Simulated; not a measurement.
# Cu3AsSe4: the cell at several levels of theory, part 3 of 4

Plane waves. The steps go on from the part before.

## Step 4: PBEsol: cell and atoms

It starts from the cell of step 2.

Contents of input.yaml:

```yaml
crystal:
  lattice:
    - [-2.8205223074, 2.8205223074, 5.579421178]
    - [2.8205223074, -2.8205223074, 5.579421178]
    - [2.8205223074, 2.8205223074, -5.579421178]
  atoms:
    - { symbol: Cu, position: [0.25, 0.75, 0.5] }
    - { symbol: Cu, position: [0.75, 0.25, 0.5] }
    - { symbol: Cu, position: [0.5, 0.5, 0.0] }
    - { symbol: As, position: [0.0, 0.0, 0.0] }
    - { symbol: Se, position: [0.8730986438, 0.3866737375, 0.0] }
    - { symbol: Se, position: [0.1269013562, 0.1269013562, 0.5135750937] }
    - { symbol: Se, position: [0.3866737375, 0.8730986438, 0.0] }
    - { symbol: Se, position: [0.6133262625, 0.6133262625, 0.4864249063] }
kpoints:
  mp_grid: { grid: [6, 6, 6] }
hamiltonian:
  xc: pbesol
scf:
  occupations: { method: fermi_dirac, width: 0.02 }
relax:
  f_tol: 0.005
  cell: {}
```

Started as:

```bash
dft run input.yaml --threads 8 --pin off --max-ram 20275MiB --backend cpu --events-out ev --progress --plain --runs-dir out
```

Output:

```text
Warning: RAYON_NUM_THREADS=8 ignored (pool sized by the plan → 8); use --threads N
Engine: dft, x86_64-unknown-linux-gnu
Pseudopotentials: kind: paw
Pseudopotential: Cu, paw, valence charge 19, recommended cutoff 420 eV (normal), Cu.paw
Pseudopotential: As, paw, valence charge 15, recommended cutoff 420 eV (normal), As.paw
Pseudopotential: Se, paw, valence charge 16, recommended cutoff 420 eV (normal), Se.paw
Functional definition: PBEsol
  exchange = pbesol_x
  correlation = pbesol_c
Crystal: 8 atoms, lattice volume = 177.545 Å³
Basis set: ecut = 420 eV, 3491 PW (Γ), exchange–correlation on 96×96×96 points (8 copies of the dense FFT grid, shifted against one another)
Bands: 82, of which v1, the nominal top of the filled ones, is band 68 counted from 1 (67 counted from 0)
Symmetry: 8 space group operations
Space group: I-42m (ITA 121), of the structure as read, at distance tolerance 5.6e-5 Å
k-points: 30 of 216 (time reversal used)
Non-local potential: Cu, projectors of the file, l = 0: 3, l = 1: 2, l = 2: 3, l = 3: 1
Non-local potential: As, projectors of the file, l = 0: 2, l = 1: 2, l = 2: 3, l = 3: 1
Non-local potential: Se, projectors of the file, l = 0: 2, l = 1: 2, l = 2: 3, l = 3: 1
PAW form: soft (Blöchl's): semilocal exchange-correlation on the pseudo side does not see the compensation charge
PAW frozen core: Cu, regenerated for the run's functional, and the local potential with it (the file was generated under x = pbe(κ = 0.804, μ = 0.2195149727645171), c = pbe(β = 0.06672455060314922))
PAW frozen core: As, regenerated for the run's functional, and the local potential with it (the file was generated under x = pbe(κ = 0.804, μ = 0.2195149727645171), c = pbe(β = 0.06672455060314922))
PAW frozen core: Se, regenerated for the run's functional, and the local potential with it (the file was generated under x = pbe(κ = 0.804, μ = 0.2195149727645171), c = pbe(β = 0.06672455060314922))
PAW one-centre angular grid: Cu, 590 points (default); XC on 64 Gauss nodes
PAW one-centre angular grid: As, 590 points (default); XC on 64 Gauss nodes
PAW one-centre angular grid: Se, 590 points (default); XC on 64 Gauss nodes
Initial density: superposition of atomic densities (neutral atoms: chi_scale 0, normalization atom), corrected by the library's trained network
Initial wavefunctions: pseudopotential atomic-orbital guess
Functional: x = pbesol(κ = 0.804, μ = 0.12345679012345678), c = pbesol(β = 0.046)
SCF iter   1: F=—  HF=-46277.084707 eV  |F-HF|=—  |Δ(HF+E_count)|=         —  Δρ=1.21e-2  dr2=1.71e-1  ethr=1.77e-3  ⟨swp⟩=6.0  Hψ=8982  notcnv=0  defer=4
preconditioner: auto → LDOS  [metal: Δε(μ)=0.010 eV  Ē_g=9.050 eV  σ=0.020 eV  W_gap=0.13  n_scr=60 (ndim 8)  ℏωp=21.9 eV  f_vac=0.143  D(μ)=4.67/eV (n_scr^D=30)  β→1.0]
SCF iter   2: F=—  HF=-46277.086273 eV  |F-HF|=—  |Δ(HF+E_count)|=   1.57e-3  Δρ=9.33e-3  dr2=7.91e-2  ethr=1.26e-4  ⟨swp⟩=2.7  Hψ=5134  notcnv=0  defer=208
SCF iter   3: F=—  HF=-46277.057453 eV  |F-HF|=—  |Δ(HF+E_count)|=   2.88e-2  Δρ=1.93e-3  dr2=6.83e-3  ethr=5.82e-5  ⟨swp⟩=2.5  Hψ=4445  notcnv=0  defer=208
SCF iter   4: F=—  HF=-46277.056920 eV  |F-HF|=—  |Δ(HF+E_count)|=   5.34e-4  Δρ=1.35e-3  dr2=2.81e-3  ethr=5.02e-6  ⟨swp⟩=1.2  Hψ=2280  notcnv=0  defer=208
SCF iter   5: F=—  HF=-46277.056571 eV  |F-HF|=—  |Δ(HF+E_count)|=   3.49e-4  Δρ=4.43e-4  dr2=2.62e-4  ethr=2.07e-6  ⟨swp⟩=2.0  Hψ=2746  notcnv=0  defer=208
SCF iter   6: F=—  HF=-46277.056528 eV  |F-HF|=—  |Δ(HF+E_count)|=   4.31e-5  Δρ=7.83e-5  dr2=6.24e-6  ethr=1.92e-7  ⟨swp⟩=2.0  Hψ=3329  notcnv=0  defer=208
SCF iter   7: F=—  HF=-46277.056531 eV  |F-HF|=—  |Δ(HF+E_count)|=   2.72e-6  Δρ=3.33e-5  dr2=1.26e-6  ethr=4.59e-9  ⟨swp⟩=2.0  Hψ=4089  notcnv=0  defer=208
SCF iter   8: F=—  HF=-46277.056531 eV  |F-HF|=—  |Δ(HF+E_count)|=   1.37e-8  Δρ=1.24e-5  dr2=2.09e-7  ethr=9.29e-10  ⟨swp⟩=2.0  Hψ=4214  notcnv=0  defer=208
SCF iter   9: F=-46277.056531 eV  HF=-46277.056531 eV  |F-HF|=2.03e-8  |Δ(HF+E_count)|=   1.79e-8  Δρ=3.94e-6  dr2=2.31e-8  ethr=7.35e-11  ⟨swp⟩=4.0  Hψ=8373  notcnv=0
SCF 1 converged in 9 iterations: F = -46277.056531 eV  dr2 = 2.31e-8
relax step   1: F+E_penalty+E_count = -46277.05653064 eV  Δ(F+E_penalty+E_count) = +0.000e0 eV  max|allowed force component| = 3.822e-2 eV/Å  Δτ_max = 0.0000 Å  P = -3.529 GPa  Ω = 177.545 Å³  (9 SCF iters, dr2 threshold 1.00e-7 eV, accepted)
Crystal: 8 atoms, lattice volume = 170.245 Å³
Basis set: ecut = 420 eV, 3347 PW (Γ), exchange–correlation on 96×96×96 points (8 copies of the dense FFT grid, shifted against one another)
Initial density: handed on by an earlier stage of this run
Initial wavefunctions: those handed on with the density
iter 1 solved again at ethr=1.06e-5 eV; its pass at ethr=3.10e-3 eV (dr2=1.44e-2 eV) is discarded
SCF iter   1: F=—  HF=-46277.165383 eV  |F-HF|=—  |Δ(HF+E_count)|=         —  Δρ=3.87e-3  dr2=1.51e-2  ethr=1.06e-5  ⟨swp⟩=2.5  Hψ=11717  notcnv=0
preconditioner: auto → LDOS  [metal: Δε(μ)=0.013 eV  Ē_g=9.335 eV  σ=0.020 eV  W_gap=0.16  n_scr=60 (ndim 8)  ℏωp=22.4 eV  f_vac=0.119  D(μ)=4.86/eV (n_scr^D=34)  β→1.0]
SCF iter   2: F=—  HF=-46277.165056 eV  |F-HF|=—  |Δ(HF+E_count)|=   3.27e-4  Δρ=2.61e-3  dr2=7.11e-3  ethr=1.06e-5  ⟨swp⟩=2.3  Hψ=4930  notcnv=0
SCF iter   3: F=—  HF=-46277.162985 eV  |F-HF|=—  |Δ(HF+E_count)|=   2.07e-3  Δρ=1.81e-3  dr2=3.79e-3  ethr=5.23e-6  ⟨swp⟩=2.1  Hψ=4924  notcnv=0
SCF iter   4: F=—  HF=-46277.162609 eV  |F-HF|=—  |Δ(HF+E_count)|=   3.76e-4  Δρ=1.15e-3  dr2=1.50e-3  ethr=2.78e-6  ⟨swp⟩=1.0  Hψ=2460  notcnv=0
SCF iter   5: F=—  HF=-46277.162351 eV  |F-HF|=—  |Δ(HF+E_count)|=   2.58e-4  Δρ=2.92e-4  dr2=1.11e-4  ethr=1.10e-6  ⟨swp⟩=2.0  Hψ=2828  notcnv=0
SCF iter   6: F=—  HF=-46277.162316 eV  |F-HF|=—  |Δ(HF+E_count)|=   3.54e-5  Δρ=4.78e-5  dr2=3.48e-6  ethr=8.18e-8  ⟨swp⟩=2.0  Hψ=2909  notcnv=0
SCF iter   7: F=—  HF=-46277.162316 eV  |F-HF|=—  |Δ(HF+E_count)|=   3.86e-7  Δρ=2.95e-5  dr2=1.09e-6  ethr=5.88e-10  ⟨swp⟩=4.0  Hψ=8504  notcnv=0
SCF iter   8: F=-46277.162316 eV  HF=-46277.162316 eV  |F-HF|=1.08e-7  |Δ(HF+E_count)|=   1.05e-7  Δρ=9.64e-6  dr2=1.45e-7  ethr=5.88e-10  ⟨swp⟩=4.0  Hψ=7161  notcnv=0
SCF 2 converged in 8 iterations: F = -46277.162316 eV  dr2 = 1.45e-7
relax step   2: F+E_penalty+E_count = -46277.16231610 eV  Δ(F+E_penalty+E_count) = -1.058e-1 eV  max|allowed force component| = 5.901e-2 eV/Å  Δτ_max = 0.0014 Å  P = -0.968 GPa  Ω = 170.245 Å³  energy of the carried Pulay correction = +1.593e-3 eV  (8 SCF iters, dr2 threshold 8.00e-7 eV, accepted)
Crystal: 8 atoms, lattice volume = 167.625 Å³
Basis set: ecut = 420 eV, 3275 PW (Γ), exchange–correlation on 96×96×96 points (8 copies of the dense FFT grid, shifted against one another)
iter 1 solved again at ethr=4.80e-6 eV; its pass at ethr=3.10e-3 eV (dr2=6.53e-3 eV) is discarded
SCF iter   1: F=—  HF=-46277.172648 eV  |F-HF|=—  |Δ(HF+E_count)|=         —  Δρ=2.55e-3  dr2=6.81e-3  ethr=4.80e-6  ⟨swp⟩=3.0  Hψ=10032  notcnv=0
preconditioner: auto → LDOS  [metal: Δε(μ)=0.013 eV  Ē_g=9.426 eV  σ=0.020 eV  W_gap=0.16  n_scr=60 (ndim 8)  ℏωp=22.6 eV  f_vac=0.116  D(μ)=4.78/eV (n_scr^D=34)  β→1.0]
SCF iter   2: F=—  HF=-46277.172185 eV  |F-HF|=—  |Δ(HF+E_count)|=   4.63e-4  Δρ=1.18e-3  dr2=1.34e-3  ethr=4.80e-6  ⟨swp⟩=2.1  Hψ=4809  notcnv=0
SCF iter   3: F=—  HF=-46277.171951 eV  |F-HF|=—  |Δ(HF+E_count)|=   2.35e-4  Δρ=1.32e-3  dr2=1.98e-3  ethr=9.82e-7  ⟨swp⟩=2.0  Hψ=4920  notcnv=0
SCF iter   4: F=—  HF=-46277.171729 eV  |F-HF|=—  |Δ(HF+E_count)|=   2.22e-4  Δρ=7.96e-4  dr2=6.87e-4  ethr=9.82e-7  ⟨swp⟩=1.0  Hψ=2460  notcnv=0
SCF iter   5: F=—  HF=-46277.171621 eV  |F-HF|=—  |Δ(HF+E_count)|=   1.08e-4  Δρ=1.63e-4  dr2=2.89e-5  ethr=5.05e-7  ⟨swp⟩=2.0  Hψ=2869  notcnv=0
SCF iter   6: F=—  HF=-46277.171617 eV  |F-HF|=—  |Δ(HF+E_count)|=   3.66e-6  Δρ=4.71e-5  dr2=2.69e-6  ethr=2.13e-8  ⟨swp⟩=2.0  Hψ=3001  notcnv=0
SCF iter   7: F=-46277.171617 eV  HF=-46277.171617 eV  |F-HF|=1.94e-7  |Δ(HF+E_count)|=   2.04e-7  Δρ=1.17e-5  dr2=2.41e-7  ethr=5.88e-10  ⟨swp⟩=4.0  Hψ=8198  notcnv=0
SCF 3 converged in 7 iterations: F = -46277.171617 eV  dr2 = 2.41e-7
relax step   3: F+E_penalty+E_count = -46277.17161688 eV  Δ(F+E_penalty+E_count) = -9.301e-3 eV  max|allowed force component| = 1.374e-2 eV/Å  Δτ_max = 0.0088 Å  P = +0.116 GPa  Ω = 167.625 Å³  energy of the carried Pulay correction = +2.182e-3 eV  (7 SCF iters, dr2 threshold 8.00e-7 eV, accepted)
Crystal: 8 atoms, lattice volume = 167.873 Å³
Basis set: ecut = 420 eV, 3291 PW (Γ), exchange–correlation on 96×96×96 points (8 copies of the dense FFT grid, shifted against one another)
iter 1 solved again at ethr=5.34e-8 eV; its pass at ethr=3.10e-3 eV (dr2=7.27e-5 eV) is discarded
SCF iter   1: F=—  HF=-46277.171785 eV  |F-HF|=—  |Δ(HF+E_count)|=         —  Δρ=2.05e-4  dr2=7.14e-5  ethr=5.34e-8  ⟨swp⟩=2.4  Hψ=9408  notcnv=0
preconditioner: auto → LDOS  [metal: Δε(μ)=0.012 eV  Ē_g=9.430 eV  σ=0.020 eV  W_gap=0.15  n_scr=60 (ndim 8)  ℏωp=22.6 eV  f_vac=0.119  D(μ)=4.77/eV (n_scr^D=30)  β→1.0]
SCF iter   2: F=—  HF=-46277.171788 eV  |F-HF|=—  |Δ(HF+E_count)|=   2.51e-6  Δρ=1.01e-4  dr2=1.56e-5  ethr=5.25e-8  ⟨swp⟩=2.0  Hψ=3390  notcnv=0
SCF iter   3: F=—  HF=-46277.171772 eV  |F-HF|=—  |Δ(HF+E_count)|=   1.54e-5  Δρ=5.65e-5  dr2=5.68e-6  ethr=1.15e-8  ⟨swp⟩=2.4  Hψ=4365  notcnv=0
SCF iter   4: F=—  HF=-46277.171772 eV  |F-HF|=—  |Δ(HF+E_count)|=   7.17e-7  Δρ=4.26e-5  dr2=2.93e-6  ethr=4.18e-9  ⟨swp⟩=2.0  Hψ=3081  notcnv=0
SCF iter   5: F=—  HF=-46277.171771 eV  |F-HF|=—  |Δ(HF+E_count)|=   3.97e-7  Δρ=1.13e-5  dr2=2.10e-7  ethr=2.15e-9  ⟨swp⟩=2.0  Hψ=2897  notcnv=0
SCF iter   6: F=-46277.171771 eV  HF=-46277.171771 eV  |F-HF|=8.24e-9  |Δ(HF+E_count)|=   3.13e-8  Δρ=3.01e-6  dr2=1.25e-8  ethr=2.84e-11  ⟨swp⟩=3.9  Hψ=9460  notcnv=0
SCF 4 converged in 6 iterations: F = -46277.171771 eV  dr2 = 1.25e-8
relax step   4: F+E_penalty+E_count = -46277.17177121 eV  Δ(F+E_penalty+E_count) = -1.543e-4 eV  max|allowed force component| = 5.971e-3 eV/Å  Δτ_max = 0.0019 Å  P = +0.013 GPa  Ω = 167.873 Å³  energy of the carried Pulay correction = +2.125e-3 eV  (6 SCF iters, dr2 threshold 3.87e-8 eV, accepted)
Crystal: 8 atoms, lattice volume = 167.909 Å³
iter 1 solved again at ethr=4.83e-8 eV; its pass at ethr=3.10e-3 eV (dr2=6.57e-5 eV) is discarded
SCF iter   1: F=—  HF=-46277.171806 eV  |F-HF|=—  |Δ(HF+E_count)|=         —  Δρ=2.16e-4  dr2=6.64e-5  ethr=4.83e-8  ⟨swp⟩=2.0  Hψ=7291  notcnv=0
preconditioner: auto → LDOS  [metal: Δε(μ)=0.011 eV  Ē_g=9.430 eV  σ=0.020 eV  W_gap=0.14  n_scr=60 (ndim 8)  ℏωp=22.6 eV  f_vac=0.118  D(μ)=4.68/eV (n_scr^D=30)  β→1.0]
SCF iter   2: F=—  HF=-46277.171807 eV  |F-HF|=—  |Δ(HF+E_count)|=   5.15e-7  Δρ=5.69e-5  dr2=5.93e-6  ethr=4.83e-8  ⟨swp⟩=2.0  Hψ=3165  notcnv=0
SCF iter   3: F=—  HF=-46277.171792 eV  |F-HF|=—  |Δ(HF+E_count)|=   1.51e-5  Δρ=9.02e-5  dr2=1.04e-5  ethr=4.36e-9  ⟨swp⟩=2.0  Hψ=4440  notcnv=0
SCF iter   4: F=—  HF=-46277.171790 eV  |F-HF|=—  |Δ(HF+E_count)|=   1.64e-6  Δρ=1.29e-5  dr2=4.17e-7  ethr=4.36e-9  ⟨swp⟩=2.0  Hψ=4410  notcnv=0
SCF iter   5: F=—  HF=-46277.171790 eV  |F-HF|=—  |Δ(HF+E_count)|=   4.22e-8  Δρ=1.97e-5  dr2=4.21e-7  ethr=3.07e-10  ⟨swp⟩=2.0  Hψ=4440  notcnv=0
SCF iter   6: F=—  HF=-46277.171790 eV  |F-HF|=—  |Δ(HF+E_count)|=   8.49e-8  Δρ=1.36e-6  dr2=2.71e-9  ethr=3.07e-10  ⟨swp⟩=2.0  Hψ=4396  notcnv=0
SCF iter   7: F=—  HF=-46277.171790 eV  |F-HF|=—  |Δ(HF+E_count)|=  8.73e-11  Δρ=1.50e-6  dr2=3.30e-9  ethr=1.64e-12  ⟨swp⟩=4.4  Hψ=8452  notcnv=0
SCF iter   8: F=-46277.171790 eV  HF=-46277.171790 eV  |F-HF|=8.15e-10  |Δ(HF+E_count)|=  3.64e-10  Δρ=6.52e-7  dr2=8.29e-10  ethr=1.64e-12  ⟨swp⟩=3.0  Hψ=8162  notcnv=0
SCF 5 converged in 8 iterations: F = -46277.171790 eV  dr2 = 8.29e-10
relax step   5: F+E_penalty+E_count = -46277.17179015 eV  Δ(F+E_penalty+E_count) = -1.894e-5 eV  max|allowed force component| = 6.427e-4 eV/Å  Δτ_max = 0.0017 Å  P = +0.000 GPa  Ω = 167.909 Å³  energy of the carried Pulay correction = +2.117e-3 eV  (8 SCF iters, dr2 threshold 2.23e-9 eV, accepted)
Basis set: ecut = 420 eV, 3291 PW (Γ), exchange–correlation on 90×90×90 points (8 copies of the dense FFT grid, shifted against one another)
Initial wavefunctions: pseudopotential atomic-orbital guess (no wavefunctions were taken with the density)
iter 1 solved again at ethr=1.24e-7 eV; its pass at ethr=3.10e-3 eV (dr2=1.68e-4 eV) is discarded
SCF iter   1: F=—  HF=-46277.169426 eV  |F-HF|=—  |Δ(HF+E_count)|=         —  Δρ=7.60e-5  dr2=1.28e-6  ethr=1.24e-7  ⟨swp⟩=3.0  Hψ=15515  notcnv=0
preconditioner: auto → LDOS  [metal: Δε(μ)=0.011 eV  Ē_g=9.431 eV  σ=0.020 eV  W_gap=0.14  n_scr=60 (ndim 8)  ℏωp=22.6 eV  f_vac=0.119  D(μ)=4.69/eV (n_scr^D=30)  β→1.0]
SCF iter   2: F=—  HF=-46277.169467 eV  |F-HF|=—  |Δ(HF+E_count)|=   4.11e-5  Δρ=2.23e-4  dr2=5.57e-5  ethr=9.43e-10  ⟨swp⟩=3.2  Hψ=5276  notcnv=0
SCF iter   3: F=—  HF=-46277.169458 eV  |F-HF|=—  |Δ(HF+E_count)|=   9.66e-6  Δρ=5.19e-5  dr2=5.37e-6  ethr=9.43e-10  ⟨swp⟩=2.1  Hψ=4523  notcnv=0
SCF iter   4: F=—  HF=-46277.169458 eV  |F-HF|=—  |Δ(HF+E_count)|=   3.38e-7  Δρ=7.63e-5  dr2=6.01e-6  ethr=9.43e-10  ⟨swp⟩=2.0  Hψ=4500  notcnv=0
SCF iter   5: F=—  HF=-46277.169457 eV  |F-HF|=—  |Δ(HF+E_count)|=   1.19e-6  Δρ=5.43e-6  dr2=3.92e-8  ethr=9.43e-10  ⟨swp⟩=2.0  Hψ=4500  notcnv=0
SCF iter   6: F=—  HF=-46277.169457 eV  |F-HF|=—  |Δ(HF+E_count)|=   1.37e-8  Δρ=1.81e-6  dr2=3.07e-9  ethr=2.88e-11  ⟨swp⟩=2.3  Hψ=4491  notcnv=0
SCF iter   7: F=—  HF=-46277.169457 eV  |F-HF|=—  |Δ(HF+E_count)|=  9.82e-10  Δρ=1.05e-6  dr2=1.08e-9  ethr=2.26e-12  ⟨swp⟩=2.0  Hψ=4442  notcnv=0
SCF iter   8: F=-46277.169457 eV  HF=-46277.169457 eV  |F-HF|=7.28e-12  |Δ(HF+E_count)|=  1.75e-10  Δρ=1.22e-7  dr2=1.56e-11  ethr=1.00e-12  ⟨swp⟩=3.1  Hψ=11053  notcnv=0
SCF 6 converged in 8 iterations: F = -46277.169457 eV  dr2 = 1.56e-11
relax step   6: F+E_penalty+E_count = -46277.16945665 eV  Δ(F+E_penalty+E_count) = +2.334e-3 eV  max|allowed force component| = 5.565e-4 eV/Å  Δτ_max = 0.0000 Å  P = +0.006 GPa  Ω = 167.909 Å³  stress off target by 7.54e-3 GPa  SCF on the basis re-selected at this cell (its energy is not comparable with the rows above)  (8 SCF iters)
basis re-selected at this cell: Δ(F+E_penalty+E_count) = +2.334e-3 eV, ΔP = +0.006 GPa vs the last step (what re-selecting the basis moved, of the pressure what is left beyond the Pulay correction that the steps carried, after the strain that the cell walked since its last selection, with what the two solves' SCF thresholds leave and, on support functions, any second-order correction that the steps lacked; it is no measure of the basis error at this ecutwfc). The dense FFT grid was sized anew with the basis: this SCF ran on 45×45×45 points, the steps before it on 48×48×48, so part of this shift can come from that change (see relax.cell in the input reference). This SCF's stress stands 7.54e-3 GPa from its target on what of the cell is left free (relax.cell.stress_tol is 5.00e-2 GPa) and its largest allowed force component is 5.56e-4 eV/Å (relax.f_tol is 5.00e-3 eV/Å): within both
SCF converged after 8 iterations
Free energy (F): -46277.169457 eV
Harris-Foulkes:  -46277.169457 eV  (|F-HF|=7.28e-12)
Internal energy: -46277.163677 eV  (E = F + TS)
E sigma→0 (E₀):  -46277.166567 eV
Entropy (-TS):   -0.005780 eV (-0.722 meV/atom)
Fermi energy:    9.376137 eV
--- Per-component energies (eV) ---
  E_band       = -3231.552596
  E_kinetic    = 1475.649728
  E_local      = -27664.756239  (includes V_loc(G=0)·N_el)
  E_nonlocal   = -1846.491790
  E_hartree    = 12943.654826
  E_xc         = -756.020045
  E_vxc        = -813.844012  (∫ρ·V_xc dr)
  E_paw        = -14156.318579  (= ΣΔE_a)
  E_vpaw       = -269.418088  (= ΣTr[D̂ρ^β])
  E_aug_tail   = -0.001553  (compensation charges beyond the density's cutoff)
  E_ewald      = -16278.498861
  E_core_change = 5.618837  (= ΣΔE_core)
  E_smearing   = -0.005780  (= −TS)
  E_closure    = -0.000000  (closes the sum)
  Σ components = -46277.169457   (vs F -46277.169457, Δ=0.00e0)
--- Forces (eV/Å), atoms counted from 1 ---
  atom   1  Cu     0.00000000     0.00000000    -0.00000000
  atom   2  Cu     0.00000000     0.00000000     0.00000000
  atom   3  Cu    -0.00000000     0.00000000     0.00000000
  atom   4  As    -0.00000000     0.00000000     0.00000000
  atom   5  Se    -0.00052191     0.00052191    -0.00055646
  atom   6  Se    -0.00052191    -0.00052191     0.00055646
  atom   7  Se     0.00052191    -0.00052191    -0.00055646
  atom   8  Se     0.00052191     0.00052191     0.00055646
  max |Σ_I F_I| component: 2.08e-17 eV/Å
--- Stress (GPa, compression-positive) ---
        0.007538       0.000000       0.000000
        0.000000       0.007538      -0.000000
       -0.000000      -0.000000       0.004250
  P = ⅓ Tr σ = 0.0064 GPa (0.064 kbar)
--- Relaxed structure (5 steps of the walk, 5 accepted, 1 SCFs on fresh bases) ---
  F+E_penalty+E_count = -46277.16945665 eV   max|allowed force component| = 5.565e-4 eV/Å   (the final SCF, on the basis selected at the relaxed cell)
  cell:  # Å, volume = 167.9088 Å³
    - [-2.770088492525519, 2.770088492525519, 5.470489042658963]
    - [2.770088492525519, -2.770088492525519, 5.470489042658963]
    - [2.770088492525519, 2.770088492525519, -5.470489042658963]
  atoms:
    - { symbol: Cu, position: [0.25, 0.75, 0.5] }
    - { symbol: Cu, position: [0.75, 0.25, 0.5] }
    - { symbol: Cu, position: [0.49999999999999994, 0.49999999999999994, -1.4414912217334588e-20] }
    - { symbol: As, position: [-2.0192531233613916e-21, 2.7857176157503048e-21, -1.4414912217335087e-20] }
    - { symbol: Se, position: [0.8725448254193017, 0.38828727089497306, 0.0] }
    - { symbol: Se, position: [0.1274551745806984, 0.1274551745806984, 0.5157424454756716] }
    - { symbol: Se, position: [0.38828727089497306, 0.8725448254193017, 0.0] }
    - { symbol: Se, position: [0.6117127291050268, 0.6117127291050268, 0.4842575545243285] }
```

Run time: 1.7 min. Hardware: 8 threads of Intel Xeon at 2.50GHz (Skylake/Cascade Lake), shared host; peak memory 1.2 GiB.

Ionic steps:

| step | energy change (meV/atom) | largest force (eV/Å) | pressure (GPa) | volume (Å³/atom) |
| --- | --- | --- | --- | --- |
| 1 | 0.0 | 0.0382 | -3.53 | 22.193 |
| 2 | -13.2 | 0.0590 | -0.97 | 21.281 |
| 3 | -14.4 | 0.0137 | 0.12 | 20.953 |
| 4 | -14.4 | 0.0060 | 0.01 | 20.984 |
| 5 | -14.4 | 0.0006 | 0.00 | 20.989 |
| 6 | -14.1 | 0.0006 | 0.01 | 20.989 |

Step 6 solves the same cell on a plane-wave basis chosen anew, so the energy can jump there without a move.

The table lists every geometry solved, with passes on a fresh basis, whose energies don't compare exactly with the rows above.

|  | before | after | change |
| --- | --- | --- | --- |
| a (Å) | 5.641 | 5.540 | -1.79 % |
| c (Å) | 11.159 | 10.941 | -1.95 % |
| volume (Å³/atom) | 22.193 | 20.989 | -5.43 % |
| shortest distance (Å) | 2.404 | 2.356 | -1.96 % |
| space group | I-42m | I-42m | same |

(Continued in part 4 of 4.)
